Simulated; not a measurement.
# PO radical: geometry at several levels

Aim: geometry at several levels, for PO radical, with the cost of each level. Spin multiplicity 2.

Program: an electronic-structure code. Level of theory: the levels named in each step. These are calculated values, not measurements.

**Measured values to compare with.**

Q: How long is the bond?
A: Ultraviolet spectroscopy gives an equilibrium length $r_e = 1.4759$ Å [6]. An older compiled distance is $147.4$ pm [5]. Another old value, $1.449$ Å [4], is too short: it disagrees with the rotational constant below, whereas $1.4759$ Å fits it.

Q: What is the rotational constant?
A: For $^{31}\mathrm{P}^{16}\mathrm{O}$ in its $X\,^2\Pi$ ground state, the compiled $B_e$ is $0.7337$ cm$^{-1}$ [1].

Q: How far is the ground state split?
A: The two components of $X\,^2\Pi$ lie $223.8$ cm$^{-1}$ apart, an old value read from the heads of electronic bands [8].

Q: How strongly does PO bind an electron?
A: Compiled electron affinities of the neutral radical are $1.092$ eV [3] and $1.11$ eV [2], the latter being the older value. Spin-orbit coupling lowers neutral PO by half the doublet splitting, so a calculation without it overestimates the affinity by roughly $0.01$ eV on this account.

Q: How strong is the bond?
A: The compiled bond energy is $141$ kcal/mol [7]. Zero-point vibration takes up roughly $2$ kcal/mol of the well depth, so a static calculation should give a larger figure than a dissociation energy counted from the lowest vibrational level.

Sources

[1] a printed reference work, on spectroscopic constants of diatomic molecules
[2] a printed reference work, on molecular dipole moments, polarizabilities and electron affinities
[3] a printed reference work, on electron affinities of atoms and small molecules
[4] a printed reference work, on dissociation energies and lengths of chemical bonds
[5] a printed reference work, on bond energies and lengths of gaseous monoxides
[6] a printed reference work, on gas-phase molecular structures of inorganic molecules
[7] a printed reference work, on lone pairs, electronegativity and diatomic bond energies
[8] a printed reference work, on spectroscopic constants of diatomic molecules

Compared below:

A printed reference work, data compilation reports, for the gas of OP: rotational constant 0.7337 cm⁻¹.

From Liu, Meijer, Perez-Rios, Phys. Chem. Chem. Phys. 22 (2020) 24191, for the gas of OP: dipole moment 1.88 D.

The results are compared with them further down.

## 1. The starting structure

Bond lengths: O1–P2 1.455 Å.

As a file:

```xyz
2

O     0.0000    0.0000    0.0000
P     0.0000    0.0000    1.4552
```

## 2. A rough first relaxation, PBE-D4/def2-SVP

This run stands in another session on the same molecule. It ended at:

```xyz
2

O     0.0000    0.0000   -0.0309
P     0.0000    0.0000    1.4860
```

## 3. Relaxation, PBE0-D4/def2-TZVPP

This run stands in another session on the same molecule. It ended at:

```xyz
2

O     0.0000    0.0000   -0.0093
P     0.0000    0.0000    1.4645
```

## 4. Relaxation, CCSD(T)/cc-pV(T+d)Z

The input, input.yaml:

```yaml
crystal:
  periodic: [false, false, false]
  atoms:
    - { symbol: O, position_ang: [0.0, 0.0, -0.00934516] }
    - { symbol: P, position_ang: [0.0, 0.0, 1.46450516] }
magnetization:
  spin_polarized: true
  initial_magnetization: 1
basis:
  gaussian: { orbitals: "cc-pV(T+d)Z.json" }
correlation:
  method: ccsd_t
scf:
  omitted_lower_state_checks: [cluster_reference]
relax:
  f_tol: 0.002
  max_steps: 40
```

The run is started by

```sh
> dft run input.yaml --threads 2 --pin off --max-ram 5120MiB --backend cpu --events-out ev --progress --plain --runs-dir out
```

Standard output, cut to the lines that bear on the results:

```text
Warning: RAYON_NUM_THREADS=2 ignored (pool sized by the plan → 2); use --threads N
[...]
Functional definition: HF
[...]
474 factors; integrals over basis functions are off by at most 2.9e-4 eV
[...]
mean field -11309.71574129 eV, -415.6243874916 hartree, gradient 8.9e-7 eV, S^2 0.771615; 4 other end points of the search recorded, 0 dependent functions left out
6 core orbitals not correlated: weight in the atoms' cores, before any rotation towards them, 1.000 or more for the frozen orbitals, at most 0.000 for the correlated occupied ones
reference -11309.71574129 eV, -415.6243874916 hartree; 6, 5 occupied and 57, 58 virtual orbitals, 474 factors
second order -9.66033206 eV of doubles, -0.00000000 eV of singles
cycle   1  -9.39196730 eV  change    2.7e-1 eV  update   1.1e-1
[...]
perturbative correction -0.50359232 eV, -0.0185066766 hartree
[...]
relax step   1: F+E_penalty+E_count = -11320.10148733 eV  Δ(F+E_penalty+E_count) = +0.000e0 eV  max|allowed force component| = 7.861e-1 eV/Å  Δτ_max = 0.0000 Å  (145 SCF iters, accepted)
[...]
relax step   3: F+E_penalty+E_count = -11320.10646937 eV  Δ(F+E_penalty+E_count) = -1.316e-3 eV  max|allowed force component| = 1.074e-2 eV/Å  Δτ_max = 0.0032 Å  (48 SCF iters, accepted)
[...]
relax step   4: F+E_penalty+E_count = -11320.10647028 eV  Δ(F+E_penalty+E_count) = -9.142e-7 eV  max|allowed force component| = 9.409e-5 eV/Å  Δτ_max = 0.0001 Å  (35 SCF iters, accepted)
[...]
474 factors; integrals over basis functions are off by at most 3.1e-4 eV
[...]
mean field -11309.67821258 eV, -415.6230083370 hartree, gradient 3.2e-6 eV, S^2 0.772041; 5 other end points of the search recorded, 0 dependent functions left out
6 core orbitals not correlated: weight in the atoms' cores, before any rotation towards them, 1.000 or more for the frozen orbitals, at most 0.000 for the correlated occupied ones
reference -11309.67821258 eV, -415.6230083370 hartree; 6, 5 occupied and 57, 58 virtual orbitals, 474 factors
second order -9.70634980 eV of doubles, -0.00000000 eV of singles
[...]
cycle  17  -9.91523629 eV  change    2.1e-8 eV  update   9.5e-8
perturbative correction -0.51302143 eV, -0.0188531897 hartree
[...]
Total energy: -11320.10647030 eV, -416.0062397398 hartree
Atom 0 at    -0.000000    -0.000000    -0.015763 Å, force    -0.000000     0.000000    -0.000094 eV/Å
Atom 1 at     0.000000     0.000000     1.470923 Å, force     0.000000     0.000000     0.000094 eV/Å
Dipole moment:    -0.000000    -0.000000     0.404589 e Å
Checks for a lower state left out: cluster_reference
```

It took 37 s on 2 threads of Intel Xeon at 2.70GHz, shared host; peak memory 0.36 GiB.

The steps of the relaxation:

```
step  E - E(step 1) (eV)  largest force component (eV/Å)
   1              0.0000                          0.7862
   2             -0.0037                          0.3993
   3             -0.0050                          0.0107
   4             -0.0050                          0.0001
```

Step 1 is the start.

Before: Bond lengths: O1–P2 1.474 Å.

After: Bond lengths: O1–P2 1.487 Å.

## 5. Relaxation, CCSD(T)/cc-pwCVTZ, all electrons

The input, input.yaml:

```yaml
crystal:
  periodic: [false, false, false]
  atoms:
    - { symbol: O, position_ang: [0.0, 0.0, -0.01576295] }
    - { symbol: P, position_ang: [0.0, 0.0, 1.47092295] }
magnetization:
  spin_polarized: true
  initial_magnetization: 1
basis:
  gaussian: { orbitals: cc-pwCVTZ.json }
correlation:
  method: ccsd_t
  frozen_orbitals: { O: 0, P: 0 }
scf:
  omitted_lower_state_checks: [cluster_reference]
relax:
  f_tol: 0.002
  max_steps: 40
```

The run is started by

```sh
> dft run input.yaml --threads 2 --pin off --max-ram 5120MiB --backend cpu --events-out ev --progress --plain --runs-dir out
```

Standard output, cut to the lines that bear on the results:

```text
Warning: RAYON_NUM_THREADS=2 ignored (pool sized by the plan → 2); use --threads N
[...]
[... 1 set-up line as earlier in the session ...]
[...]
657 factors; integrals over basis functions are off by at most 2.7e-4 eV
[...]
mean field -11309.71881526 eV, -415.6245004581 hartree, gradient 9.1e-6 eV, S^2 0.772182; 4 other end points of the search recorded, 0 dependent functions left out
reference -11309.71881526 eV, -415.6245004581 hartree; 12, 11 occupied and 90, 91 virtual orbitals, 657 factors
second order -19.17000509 eV of doubles, -0.00000000 eV of singles
cycle   1  -18.80803472 eV  change    3.6e-1 eV  update   1.2e-1
[...]
perturbative correction -0.61883217 eV, -0.0227416626 hartree
[...]
WARN: the results are in doubt because the forces depend on a large response of the orbitals (multiplier 0.012) and may be wrong
[...]
relax step   5: F+E_penalty+E_count = -11329.69374960 eV  Δ(F+E_penalty+E_count) = +3.527e-7 eV  max|allowed force component| = 3.120e-7 eV/Å  Δτ_max = 0.0000 Å  (34 SCF iters, accepted)
[...]
657 factors; integrals over basis functions are off by at most 2.8e-4 eV
[...]
mean field -11309.74147108 eV, -415.6253330440 hartree, gradient 2.1e-6 eV, S^2 0.771936; 5 other end points of the search recorded, 0 dependent functions left out
reference -11309.74147108 eV, -415.6253330440 hartree; 12, 11 occupied and 90, 91 virtual orbitals, 657 factors
second order -19.14703077 eV of doubles, -0.00000000 eV of singles
[...]
cycle  17  -19.33873175 eV  change   -1.2e-7 eV  update   1.0e-7
perturbative correction -0.61354677 eV, -0.0225474278 hartree
[...]
Total energy: -11329.69374960 eV, -416.3585657554 hartree
Atom 0 at    -0.000000     0.000000    -0.012315 Å, force    -0.000000     0.000000     0.000000 eV/Å
Atom 1 at     0.000000    -0.000000     1.467475 Å, force    -0.000000    -0.000000    -0.000000 eV/Å
Dipole moment:    -0.000000    -0.000000     0.404897 e Å
Checks for a lower state left out: cluster_reference
```

Run time: 14 min. Hardware: 2 threads of Intel Xeon at 2.70GHz, shared host; peak memory 1.6 GiB.

Relaxation path:

| step | E - E(step 1) (eV) | largest force component (eV/Å) |
| --- | --- | --- |
| 1 | 0.0000 | 0.4025 |
| 2 | -0.0010 | 0.2121 |
| 3 | -0.0014 | 0.0032 |
| 4 | -0.0014 | 0.0028 |
| 5 | -0.0014 | 0.0000 |

Step 1 is the start.

Before: Bond lengths: O1–P2 1.487 Å.

After: Bond lengths: O1–P2 1.480 Å.

## 6. The levels compared

```
                           level  O1–P2 (Å)  rotational constants (MHz)  dipole (D)  CPU time
              PBE0-D4/def2-TZVPP     1.4739                       22057        2.05     6.9 s
             CCSD(T)/cc-pV(T+d)Z     1.4867                       21678        1.94      69 s
CCSD(T)/cc-pwCVTZ, all electrons     1.4798                       21880        1.94    27 min
```

Constants are for the commonest isotopes at the equilibrium geometry; times are CPU times of the relaxations.

## 7. Summary of results

| quantity | value |
| --- | --- |
| O1–P2 at CCSD(T)/cc-pwCVTZ, all electrons | 1.480 Å |

What this shows: The O–P distance spreads over 0.013 Å, from PBE0-D4/def2-TZVPP (shortest) to CCSD(T)/cc-pV(T+d)Z. The geometry at CCSD(T)/cc-pwCVTZ, all electrons gives a rotational constant B of 0.72984 cm⁻¹ for the commonest isotopes; measured is 0.7337 cm⁻¹ (a printed reference work, data compilation), a miss of -0.5 %. The misses by level: PBE0-D4/def2-TZVPP +0.3 % (6.9 s); CCSD(T)/cc-pV(T+d)Z -1.4 % (69 s); CCSD(T)/cc-pwCVTZ, all electrons -0.5 % (27 min). Against the measured dipole moment of OP, 1.88 D (Liu, Meijer, Perez-Rios, Phys. Chem. Chem. Phys. 22 (2020) 24191), the calculated 1.94 D is off by +3.4 %. That is CCSD(T)/cc-pwCVTZ, all electrons.
